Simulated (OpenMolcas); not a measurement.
# NO2 (nitrogen dioxide), step by step

We compute a series of 8 runs (ROHF/cc-pVTZ, CASSCF(17,12)/cc-pVTZ, CASPT2(17,12)/cc-pVTZ, CASPT2[IPEA 0](17,12)/cc-pVTZ, SC-NEVPT2(17,12)/cc-pVTZ, PC-NEVPT2(17,12)/cc-pVTZ, MC-PDFT[tPBE](17,12)/cc-pVTZ, MC-PDFT[ftPBE](17,12)/cc-pVTZ) of NO2 (nitrogen dioxide). 

Program for the calculation: OpenMolcas 26.06.

**Experimental background.**

Nitrogen dioxide is a bent molecule. In the gas phase, a compiled structure gives an N–O bond length of 1.188 ± 0.005 Å and an O–N–O angle of 134.10 ± 0.25° [4].

Its compiled enthalpy of formation from the elements, for the ideal gas at 0 K, is 8.59 ± 0.2 kcal/mol [1]. At 298 K, reference works give 34.23 ± 0.5 kJ/mol [2] and 7.93 kcal/mol [3]. The second of these is about 33 kJ/mol, so the two differ by roughly 1 kJ/mol, more than the uncertainty attached to the first. The molar heat capacity of the gas at constant volume is listed as 6.9 cal/(mol K) at room temperature [8].

The first adiabatic ionisation energy is 9.586 ± 0.002 eV [6] and the electron affinity 2.273 eV [7], both compiled values. The gas-phase proton affinity is tabulated as 591.0 kJ/mol [5]. For the oxygen 1s level, a compilation of gas-phase photoelectron data gives a binding energy of 541.3 eV [11].

The permanent electric dipole moment is listed as 0.316 × 10⁻¹⁸ esu cm, and the mean polarisability volume as 30.2 × 10⁻²⁵ cm³ [9].

In the near infrared, the ν₁+3ν₃ combination band of the main isotopologue, ¹⁶O¹⁴N¹⁶O, is centred at 5984.7 cm⁻¹, a value quoted from earlier work [10]. The same band of ¹⁸O¹⁴N¹⁸O was first observed at 5854 cm⁻¹, with a Fourier-transform spectrometer coupled to an optical cavity that lengthens the absorption path [10]. That measurement was made at room temperature on a gas mixture at a total pressure of 8.2 mbar, prepared by oxygen exchange between NO₂ and H₂¹⁸O [10]. Replacing both oxygen atoms thus lowers the band centre by about 131 cm⁻¹. Because of anharmonicity, both centres lie below the corresponding sums of harmonic wavenumbers.

Sources

[1] a printed reference work, on enthalpies of formation of small gas molecules
[2] a printed reference work, on thermodynamic properties of minerals and nitrogen compounds
[3] a printed reference work, on thermochemical properties of nickel, niobium and nitrogen compounds
[4] a printed reference work, on bond lengths and angles of inorganic molecules
[5] a printed reference work, on gas-phase proton affinities and ionisation energies
[6] a printed reference work, on ionisation energies of gas-phase atoms and small molecules
[7] a printed reference work, on electron affinities and ionization of atoms and molecules
[8] a printed reference work, on kinetic theory and specific heats of gases
[9] a printed reference work, on physical properties of adsorbate gases and vapors
[10] "Experimental observation of the ν1+3ν3 combination bands of 16O14N18O and 18O14N18O in the near infrared spectral region" (2024, doi:10.1016/j.heliyon.2024.e24853)
[11] a printed reference work, on core-level binding energies from photoelectron spectroscopy

The runs below aren't set against these values.

### Step 1. The structure to begin with

NO2 has 3 atoms, charge 0, and is taken as a doublet. SMILES: `[O]N=O`. The coordinates come from a PBE0-D4/def2-TZVP relaxation.

Bond lengths: O1–N2 1.183 Å, N2–O3 1.183 Å. Angles: O1–N2–O3 134.8°.

### Step 2. A single-point energy at ROHF/cc-pVTZ (run 1)

step1.inp

```
&GATEWAY
BasLib
$CurrDir
Coord
3
angstrom
O        0.209760      -1.082190       0.000620
N       -0.265470      -0.009110      -0.145890
O        0.055690       1.091300       0.145270
Basis
cc-pVTZ
Group
NoSym
&SEWARD
&SCF
UHF
Spin
2
PrOrbitals
1 1
&RASSCF
FileOrb
$Project.UnaOrb
Spin
2
Nactel
1 0 0
Inactive
11
Ras2
1
OutOrbitals
Canonical
OrbListing
Nothing
```

The basis set cc-pVTZ is read from a file made from the Basis Set Exchange's data (not shown).

On the command line:

```
$ export MOLCAS_MEM=1860
$ pymolcas step1.inp > step1.log
```

Standard output:

```text
--- Start Module: gateway ---
[...]
--- Stop Module: gateway /rc=_RC_ALL_IS_WELL_ ---
[...]
      Basis functions           90
[...]
--- Start Module: scf ---
[...]
       Convergence after  14 Iterations
[...]
::    Total SCF energy                               -204.1127446936
[...]
      Total spin, S                                     0.5095334060
[...]
--- Stop Module: scf /rc=_RC_ALL_IS_WELL_ ---
[...]
--- Start Module: rasscf ---
[...]
      Number of active orbitals                  1
[...]
      Spin quantum number                      0.5
[...]
      Active orbitals                            1
[...]
      Number of CSFs                             1
[...]
      Number of root(s) required                 1
[...]
      Convergence after 10 iterations
[...]
      printout of CI-coefficients larger than  0.05 for root  1
      energy=    -204.103923
      conf/sym  1     Coeff  Weight
             1  u   1.00000 1.00000
      Natural orbitals and occupation numbers for root  1
      sym 1:   1.000000
      ************************************************************************************************************************
      *                                                    Final results                                                     *
[...]
::    RASSCF root number  1 Total energy:   -204.10392308
[...]
      Total electronic charge=   23.000000
      Total            charge=   -0.000000
[...]
      Dipole Moment (debye):
      Origin of the operator (angstrom)=    0.0115    0.0004    0.0063
                   X= -6.5485E-01               Y= -2.2496E-02               Z= -3.5989E-01           Total=  7.4757E-01
      Quadrupole Moment (debye*angstrom):
[...]
--- Stop Module: rasscf /rc=_RC_ALL_IS_WELL_ ---
[...]
```

It took 9.3 s on 1 thread of Intel Xeon 6975P-C (Granite Rapids), shared host; peak memory 0.49 GiB.

### Step 3. The energy at CASSCF(17,12)/cc-pVTZ (run 2)

step2.inp

```
* NO2 CASSCF
&GATEWAY
BasLib = $CurrDir
Coord
3
angstrom
O        0.209760      -1.082190       0.000620
N       -0.265470      -0.009110      -0.145890
O        0.055690       1.091300       0.145270
Basis = cc-pVTZ
Group = NoSym
&SEWARD
&RASSCF
FileOrb = $CurrDir/step1.RasOrb
Spin = 2
Nactel = 17 0 0
Inactive = 3
Ras2 = 12
OrbListing = Nothing
OrbAppear = Compact
```

The basis set cc-pVTZ is read from a file made from the Basis Set Exchange's data (not shown).

On the command line:

```
$ export MOLCAS_MEM=1860
$ pymolcas step2.inp > step2.log
```

Standard output:

```text
--- Start Module: gateway ---
[...]
--- Stop Module: gateway /rc=_RC_ALL_IS_WELL_ ---
--- Start Module: seward ---
[...]
      Basis functions           90
--- Stop Module: seward /rc=_RC_ALL_IS_WELL_ ---
[...]
--- Start Module: rasscf ---
[...]
      Number of active orbitals                 12
[...]
      Spin quantum number                      0.5
[...]
      Active orbitals                           12
[...]
      Number of CSFs                         56628
[...]
      Number of root(s) required                 1
[...]
      Convergence after 11 iterations
[...]
      printout of CI-coefficients larger than  0.05 for root  1
      energy=    -204.291922
      conf/sym  111111111111     Coeff  Weight
             1  22222222u000  -0.94727 0.89733
             8  222222ud2u00  -0.08859 0.00785
            12  222222uu2d00  -0.10926 0.01194
            15  22222220u200  -0.12334 0.01521
           613  2222u2u220d0   0.05004 0.00250
           623  2222u22uudd0   0.05828 0.00340
[...]
      Natural orbitals and occupation numbers for root  1
      sym 1:   1.998266   1.998421   1.985196   1.982036   1.968776   1.967101   1.962875   1.927866   1.036436   0.107610
               0.039199   0.026218
[...]
::    RASSCF root number  1 Total energy:   -204.29192151
[...]
      Total electronic charge=   23.000000
      Total            charge=   -0.000000
[...]
      Dipole Moment (debye):
      Origin of the operator (angstrom)=    0.0115    0.0004    0.0063
                   X= -2.7884E-01               Y= -9.5903E-03               Z= -1.5324E-01           Total=  3.1832E-01
      Quadrupole Moment (debye*angstrom):
[...]
--- Stop Module: rasscf /rc=_RC_ALL_IS_WELL_ ---
[...]
```

It took 26 s on 1 thread of Intel Xeon 6975P-C (Granite Rapids), shared host; peak memory 0.49 GiB.

Runs 3 to 7 aren't shown in full; the table further down has their settings and results.

### Step 4. A single-point energy at MC-PDFT[ftPBE](17,12)/cc-pVTZ (run 8)

step8.inp

```
* NO2 MC-PDFT
>>> EXPORT MOLCAS_PRINT=2

&GATEWAY
  BASLIB=$CurrDir
  COORD
  3
  angstrom
  O        0.209760      -1.082190       0.000620
  N       -0.265470      -0.009110      -0.145890
  O        0.055690       1.091300       0.145270
  BASIS=cc-pVTZ
  GROUP=NoSym

&SEWARD

&RASSCF
  FILEORB=$CurrDir/step2.RasOrb
  SPIN=2
  NACTEL=17 0 0
  INACTIVE=3
  RAS2=12
  ORBLISTING=Nothing
  ORBAPPEAR=Compact

&MCPDFT
  KSDFT=FT:PBE
```

The basis set cc-pVTZ is read from a file made from the Basis Set Exchange's data (not shown).

On the command line:

```
$ export MOLCAS_MEM=1860
$ pymolcas step8.inp > step8.log
```

Standard output:

```text
--- Start Module: gateway ---
[...]
--- Stop Module: gateway /rc=_RC_ALL_IS_WELL_ ---
[...]
      Basis functions           90
[...]
--- Start Module: rasscf ---
[...]
      Number of active orbitals                 12
[...]
      Spin quantum number                      0.5
[...]
      Active orbitals                           12
[...]
      Number of CSFs                         56628
[...]
      Number of root(s) required                 1
[...]
      Convergence after  6 iterations
[...]
      printout of CI-coefficients larger than  0.05 for root  1
      energy=    -204.291922
      conf/sym  111111111111     Coeff  Weight
             1  22222222u000  -0.94727 0.89733
             8  222222ud2u00  -0.08858 0.00785
            12  222222uu2d00  -0.10926 0.01194
            15  22222220u200  -0.12333 0.01521
           613  2222u2u220d0   0.05004 0.00250
           623  2222u22uudd0   0.05829 0.00340
[...]
      Natural orbitals and occupation numbers for root  1
      sym 1:   1.998266   1.998421   1.985196   1.982036   1.968777   1.967100   1.962876   1.927868   1.036436   0.107610
               0.039197   0.026218
[...]
::    RASSCF root number  1 Total energy:   -204.29192151
[...]
      Total electronic charge=   23.000000
      Total            charge=   -0.000000
[...]
      Dipole Moment (debye):
      Origin of the operator (angstrom)=    0.0115    0.0004    0.0063
                   X= -2.7886E-01               Y= -9.5912E-03               Z= -1.5326E-01           Total=  3.1834E-01
      Quadrupole Moment (debye*angstrom):
[...]
--- Stop Module: rasscf /rc=_RC_ALL_IS_WELL_ ---
[...]
--- Start Module: mcpdft ---
[...]
::    MCPDFT root number  1 Total energy:   -204.95060885
--- Stop Module: mcpdft /rc=_RC_ALL_IS_WELL_ ---
[...]
```

Run time: 17 s. Hardware: 1 thread of Intel Xeon 6975P-C (Granite Rapids), shared host; peak memory 0.49 GiB.

### Step 5. All runs side by side

```
run                          level   active rule  inactive  energy (Eh)  dipole moment (D) of the reference  wall time
  1                   ROHF/cc-pVTZ             –         –  -204.103923                                0.75      9.3 s
  2          CASSCF(17,12)/cc-pVTZ  full valence         3  -204.291922                                0.32       26 s
  3          CASPT2(17,12)/cc-pVTZ  full valence         3  -204.771553                                0.32       38 s
  4  CASPT2[IPEA 0](17,12)/cc-pVTZ  full valence         3  -204.776831                                0.32       38 s
  5       SC-NEVPT2(17,12)/cc-pVTZ  full valence         3  -204.730357                                0.32       54 s
  6       PC-NEVPT2(17,12)/cc-pVTZ  full valence         3  -204.741023                                0.32       55 s
  7   MC-PDFT[tPBE](17,12)/cc-pVTZ  full valence         3  -204.893859                                0.32       17 s
  8  MC-PDFT[ftPBE](17,12)/cc-pVTZ  full valence         3  -204.950609                                0.32       17 s
```

### Step 6. Outcome

| quantity | value |
| --- | --- |
| run 8, MC-PDFT[ftPBE](17,12)/cc-pVTZ: total energy | -204.95061 Eh |
| run 8, MC-PDFT[ftPBE](17,12)/cc-pVTZ: dipole moment (CASSCF density) | 0.32 D |

Below the ROHF energy at the same shape and in the same basis (cc-pVTZ): CASSCF(17,12) -188.0 mEh; CASPT2(17,12) -667.6 mEh; CASPT2[IPEA 0](17,12) -672.9 mEh; SC-NEVPT2(17,12) -626.4 mEh; PC-NEVPT2(17,12) -637.1 mEh. Active-space methods hold only the correlation inside their space unless a perturbation or CI step follows. All runs together took 4.2 min, the longest 55 s.
